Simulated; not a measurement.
# BaS: lattice vibrations and screening, part 2 of 2

Aim: for BaS, relax to small forces and stress and compute the phonons at Γ and, if it has a gap, its response to an electric field.

DFT PBEsol, scalar-relativistic, plane waves, PAW.

**3. Zone-centre modes**

Contents of input.yaml:

```yaml
crystal:
  lattice:
    - [0.0, 3.1657615952, 3.1657615952]
    - [3.1657615952, 0.0, 3.1657615952]
    - [3.1657615952, 3.1657615952, 0.0]
  atoms:
    - { symbol: Ba, position: [0.0, 0.0, 0.0] }
    - { symbol: S, position: [0.5, 0.5, 0.5] }
basis:
  ecutwfc: 420
kpoints:
  mp_grid: { grid: [8, 8, 8] }
hamiltonian:
  xc: pbesol
scf:
  occupations: { method: fixed }
output:
  eigenvalues: true
phonons:
  method: dfpt
  dielectric: true
  rigid_motions: translations
  raman: true
  eigenvectors: true
```

Run with:

```sh
$ dft run input.yaml --threads 1 --pin off --max-ram 2560MiB --backend cpu --events-out ev --progress --plain --runs-dir out
```

Standard output:

```text
Warning: RAYON_NUM_THREADS=1 ignored (pool sized by the plan → 1); use --threads N
Engine: dft, aarch64-unknown-linux-gnu
Pseudopotentials: kind: paw
Pseudopotential: Ba, paw, valence charge 10, recommended cutoff 420 eV (normal), Ba.paw
Pseudopotential: S, paw, valence charge 6, recommended cutoff 420 eV (normal), S.paw
Functional definition: PBEsol
  exchange = pbesol_x
  correlation = pbesol_c
Crystal: 2 atoms, lattice volume = 63.455 Å³
Basis set: ecut = 420 eV, 1243 PW (Γ), exchange–correlation on 60×60×60 points (8 copies of the dense FFT grid, shifted against one another)
Bands: 12, of which v1, the nominal top of the filled ones, is band 8 counted from 1 (7 counted from 0)
Symmetry: 48 space group operations
k-points: 59 of 512 (irreducible under 8 space group operations, time reversal used)
Non-local potential: Ba, projectors of the file, l = 0: 3, l = 1: 2, l = 2: 2, l = 3: 2
Non-local potential: S, projectors of the file, l = 0: 2, l = 1: 2, l = 2: 2
PAW form: soft (Blöchl's): semilocal exchange-correlation on the pseudo side does not see the compensation charge
PAW frozen core: Ba, regenerated for the run's functional, and the local potential with it (the file was generated under x = pbe(κ = 0.804, μ = 0.2195149727645171), c = pbe(β = 0.06672455060314922))
PAW frozen core: S, regenerated for the run's functional, and the local potential with it (the file was generated under x = pbe(κ = 0.804, μ = 0.2195149727645171), c = pbe(β = 0.06672455060314922))
PAW one-centre angular grid: Ba, 194 points (default); XC on 64 Gauss nodes
PAW one-centre angular grid: S, 110 points (default); XC on 64 Gauss nodes
Initial density: superposition of atomic densities (neutral atoms: chi_scale 0, normalization atom), corrected by the library's trained network
Initial wavefunctions: pseudopotential atomic-orbital guess
Functional: x = pbesol(κ = 0.804, μ = 0.12345679012345678), c = pbesol(β = 0.046)
SCF iter   1: F=—  HF=-6751.806680 eV  |F-HF|=—  |Δ(HF+E_count)|=         —  Δρ=4.60e-3  dr2=2.93e-2  ethr=1.77e-3  ⟨swp⟩=6.0  Hψ=4278  notcnv=0  defer=94
preconditioner: auto → none  [insulator: Δε(μ)=1.907 eV  Ē_g=11.863 eV  n_scr=14 (ndim 8)  ℏωp=17.4 eV  f_vac=0.000  ε∞_Penn≈3.2]
SCF iter   2: F=—  HF=-6751.799046 eV  |F-HF|=—  |Δ(HF+E_count)|=   7.63e-3  Δρ=1.87e-3  dr2=3.19e-3  ethr=1.83e-4  ⟨swp⟩=2.9  Hψ=1612  notcnv=0  defer=112
SCF iter   3: F=—  HF=-6751.798077 eV  |F-HF|=—  |Δ(HF+E_count)|=   9.69e-4  Δρ=5.77e-4  dr2=1.75e-4  ethr=1.99e-5  ⟨swp⟩=2.9  Hψ=1125  notcnv=0  defer=114
SCF iter   4: F=—  HF=-6751.798092 eV  |F-HF|=—  |Δ(HF+E_count)|=   1.58e-5  Δρ=6.16e-5  dr2=1.44e-6  ethr=1.09e-6  ⟨swp⟩=2.0  Hψ=1124  notcnv=0  defer=106
SCF iter   5: F=—  HF=-6751.798093 eV  |F-HF|=—  |Δ(HF+E_count)|=   5.56e-7  Δρ=1.60e-5  dr2=2.74e-7  ethr=8.98e-9  ⟨swp⟩=2.0  Hψ=1130  notcnv=0  defer=17
SCF iter   6: F=—  HF=-6751.798093 eV  |F-HF|=—  |Δ(HF+E_count)|=   9.75e-8  Δρ=2.37e-6  dr2=6.13e-9  ethr=1.71e-9  ⟨swp⟩=2.8  Hψ=1180  notcnv=0  defer=17
SCF iter   7: F=-6751.798093 eV  HF=-6751.798093 eV  |F-HF|=1.36e-11  |Δ(HF+E_count)|=  8.23e-10  Δρ=2.03e-7  dr2=3.88e-11  ethr=1.00e-12  ⟨swp⟩=7.9  Hψ=6203  notcnv=0
SCF 1 converged in 7 iterations: F = -6751.798093 eV  dr2 = 3.88e-11
DFPT response loops at Γ: preconditioner auto → none (the input reference at scf.mixing.eps_inf says where Resta's filter doesn't serve); β = 0.50; Broyden in place of MSR1
── the response to a field inside a basis, on 10×10×10 k-points: an SCF that follows is theirs, and a resumed run solves both again ──
Bands: 9, of which v1, the nominal top of the filled ones, is band 8 counted from 1 (7 counted from 0)
k-points: 110 of 1000 (irreducible under 12 space group operations)
Initial density: handed on by an earlier stage of this run
Initial wavefunctions: pseudopotential atomic-orbital guess (no wavefunctions were taken with the density)
Eigensolver: Dense (110 Hₖ)
SCF iter   1: F=—  HF=-6751.796950 eV  |F-HF|=—  |Δ(HF+E_count)|=         —  Δρ=4.32e-5  dr2=1.89e-7  ethr=1.00e-1
preconditioner: auto → none  [insulator: Δε(μ)=2.139 eV  Ē_g=10.220 eV  n_scr=14 (ndim 8)  ℏωp=17.4 eV  f_vac=0.000  ε∞_Penn≈3.9]
SCF iter   2: F=—  HF=-6751.796950 eV  |F-HF|=—  |Δ(HF+E_count)|=   5.64e-7  Δρ=2.20e-5  dr2=4.61e-8  ethr=1.18e-9
SCF iter   3: F=—  HF=-6751.796950 eV  |F-HF|=—  |Δ(HF+E_count)|=   2.02e-7  Δρ=2.84e-6  dr2=9.75e-9  ethr=2.88e-10
SCF iter   4: F=-6751.796950 eV  HF=-6751.796950 eV  |F-HF|=3.18e-11  |Δ(HF+E_count)|=   2.39e-9  Δρ=3.44e-7  dr2=4.31e-11  ethr=6.09e-11
SCF 1 converged in 4 iterations: F = -6751.796950 eV  dr2 = 4.31e-11
DFPT response loops at Γ: mixed as the last ones told, above
DFPT response loops at Γ: mixed as the last ones told, above
SCF converged after 7 iterations
Free energy (F): -6751.798093 eV
Harris-Foulkes:  -6751.798093 eV  (|F-HF|=1.36e-11)
Internal energy: -6751.798093 eV  (E = F + TS)
E sigma→0 (E₀):  -6751.798093 eV
Fermi energy:    5.927901 eV
--- Per-component energies (eV) ---
  E_band       = -48.029093
  E_kinetic    = 276.547057
  E_local      = -392.573467  (includes V_loc(G=0)·N_el)
  E_nonlocal   = 86.763474
  E_hartree    = 123.871867
  E_xc         = -264.214582
  E_vxc        = -224.558595  (∫ρ·V_xc dr)
  E_paw        = -5724.651334  (= ΣΔE_a)
  E_vpaw       = -41.951414  (= ΣTr[D̂ρ^β])
  E_aug_tail   = -0.000000  (compensation charges beyond the density's cutoff)
  E_ewald      = -857.754490
  E_core_change = 0.213382  (= ΣΔE_core)
  E_smearing   = -0.000000  (= −TS)
  E_closure    = -0.000000  (closes the sum)
  Σ components = -6751.798093   (vs F -6751.798093, Δ=0.00e0)
--- Band table (eV; the first three rows and the last of 59) ---
  k-point 0: bands = ["-19.8925", "-4.9344", "-4.9344", "-4.9344", "-4.3899", "5.9279", "5.9279", "5.9279", "9.5603", "9.8149", "9.8149", "9.8149"]
  k-point 1: bands = ["-19.8849", "-5.3240", "-4.9407", "-4.9407", "-3.9882", "5.5124", "5.7207", "5.7207", "9.7785", "10.0441", "10.0441", "10.1785"]
  k-point 2: bands = ["-19.8664", "-5.8039", "-4.9558", "-4.9558", "-3.4770", "4.7624", "5.3084", "5.3084", "9.9601", "10.6898", "10.6898", "11.4057"]
  k-point 58: bands = ["-19.8241", "-5.5850", "-5.3248", "-5.3248", "-3.6444", "4.8078", "5.5071", "5.5071", "10.1480", "10.1480", "12.3802", "12.8939"]
--- Phonons (Γ-DFPT): 2 representative perturbations + reference, on 59 of 512 k-points (Σ response iterations 6) ---
  k mesh reduced under 8 symmetry operations, with k and −k counted as one. Each operation leaves every solved perturbation unchanged. A smaller set is not considered because the run solves the response to a homogeneous field
  ASR residual: 1.415e-4 → 0.000e0 eV/Å²; symmetrization residual: 1.942e-6 eV/Å²
  ASR residual per site (eV/Å²): 1.41e-4 1.18e-4
  Γ frequencies (cm⁻¹): 0.00 0.00 0.00 144.90 144.90 144.90
  ε∞ (high-frequency dielectric tensor):
        4.989890     0.000000    -0.000000
        0.000000     4.989890    -0.000000
       -0.000000    -0.000000     4.989890
  ε⁰ (static dielectric tensor: ions relaxed, cell fixed):
       14.720623     0.000000    -0.000000
        0.000000    14.720623    -0.000000
       -0.000000    -0.000000    14.720623
  ε⁰ − ε∞ (ionic part):
        9.730733     0.000000    -0.000000
        0.000000     9.730733    -0.000000
       -0.000000    -0.000000     9.730733
  softest optical mode at Γ: 144.90 cm⁻¹; the repairs (sum rule, projections) moved no ω² at Γ by more than (1.05 cm⁻¹)²
  Born effective charges Z* (e; rows j = field, columns β = displacement):
    site 0:
         2.61681    0.00000   -0.00000
        -0.00000    2.61681   -0.00000
        -0.00000   -0.00000    2.61681
    site 1:
        -2.61681   -0.00000    0.00000
         0.00000   -2.61681    0.00000
         0.00000    0.00000   -2.61681
  Z* charge neutrality: 4.223e-4 e pre-enforcement
  solved inside a basis spanned on kpoints, on 10×10×10 k-points: ε∞ is read to err by 1.3e-2, Z* by 1.1e-2 e (field_mesh: kpoints solves on kpoints); Z* is corrected for what the basis lacks
  Raman tensors (in the event stream and the table raman_tensors.tsv): an entry may err by 1.8e-3 Å², one of the second-order susceptibility by 8.0e-20 pm/V (basis, points and sum rule); their sum over the sites missed zero by 1.461e-20 Å² ahead of its enforcement
  optical modes at Γ without the LO–TO term, one row a degenerate level:
      ω (cm⁻¹)  modes    IR ((D/Å)²/amu)  static Raman (Å⁴/amu)  depolarisation
        144.90      3            18.2343                 0.0000               —
  optical modes at Γ + LO–TO along q̂ = [1.0000, 0.0000, 0.0000]:
      ω (cm⁻¹)  modes    IR ((D/Å)²/amu)  static Raman (Å⁴/amu)  depolarisation
        144.90      2            12.1562                 0.0000               —
        248.87      1             6.0781                 0.0000               —
  optical modes at Γ + LO–TO along q̂ = [0.0000, 1.0000, 0.0000]:
      ω (cm⁻¹)  modes    IR ((D/Å)²/amu)  static Raman (Å⁴/amu)  depolarisation
        144.90      2            12.1562                 0.0000               —
        248.87      1             6.0781                 0.0000               —
  optical modes at Γ + LO–TO along q̂ = [0.0000, 0.0000, 1.0000]:
      ω (cm⁻¹)  modes    IR ((D/Å)²/amu)  static Raman (Å⁴/amu)  depolarisation
        144.90      2            12.1562                 0.0000               —
        248.87      1             6.0781                 0.0000               —
```

Run time: 5 min. Hardware: 1 thread of an Arm CPU, shared host; peak memory 0.87 GiB.

The optical modes at Γ, the three translations left out and without the macroscopic field of LO modes (i: imaginary):

```tsv
cm⁻¹	meV	modes	IR intensity ((D/Å)²/amu)	Raman activity (Å⁴/amu)
145	18.0	3	18.23	0.0
```

Displacements in the lowest optical mode (145 cm⁻¹), eigenvector over the root of the mass, scaled so that the longest move is 1. It is one member of a degenerate level, so its direction within the level is arbitrary.

```tsv
atom	x	y	z
Ba1	0.00	-0.04	0.23
S2	0.00	0.17	-0.98
```

Born effective charges (e), diagonal parts, one row a distinct site:

```tsv
atom	Z*xx	Z*yy	Z*zz	mean
Ba1	2.62	2.62	2.62	2.62
S2	-2.62	-2.62	-2.62	-2.62
```

Each polar mode adds Δε = (4.92064×10⁷/V)·S/ν² along x (S its oscillator strength in e²/amu, ν in cm⁻¹, V = 63.45 Å³):

```tsv
ν (cm⁻¹)	S_xx	Δε
144.9	0.2635	9.73
```

The sum is 9.73; with ε∞,xx = 4.99 that makes 14.72, and the run's static tensor has 14.72.

For a wave vector along x the longitudinal modes lie at 249 cm⁻¹. The Lyddane–Sachs–Teller product Π(ν_LO/ν_TO)² = 2.95 matches ε0/ε∞ = 2.95.

**4. Summary of results**

This closing draws on all 2 parts.

| quantity | value |
| --- | --- |
| optical modes at Γ (without the LO field) | 145 cm⁻¹ |
| ε∞, principal values | 4.99 |
| ε0 with the ions free | 14.7 |
| mean Born charges | Ba +2.62, S -2.62 e |
| LO modes for q along x | 249 cm⁻¹ |

What this shows: All optical modes at Γ are real, so no distortion that keeps the cell lowers the energy to second order; that says nothing of other wave vectors. The ions give 66 % of the static dielectric constant. Measured lines, each beside the nearest calculated frequency (matched by position alone): 150 measured, 145 calculated; 246 measured, 249 calculated cm⁻¹; the first is 150 cm⁻¹ (a printed reference work, monograph). Measured lattice constant a of BaS: 6.387 Å (quoted in “High temperature equilibrium of 3D and 2D chalcogenide perovskites”, 2022, arxiv:2212.01429). This calculation gives 6.332 Å (-0.9 %). That is the cell relaxed with PBEsol. The calculation is for a static lattice.
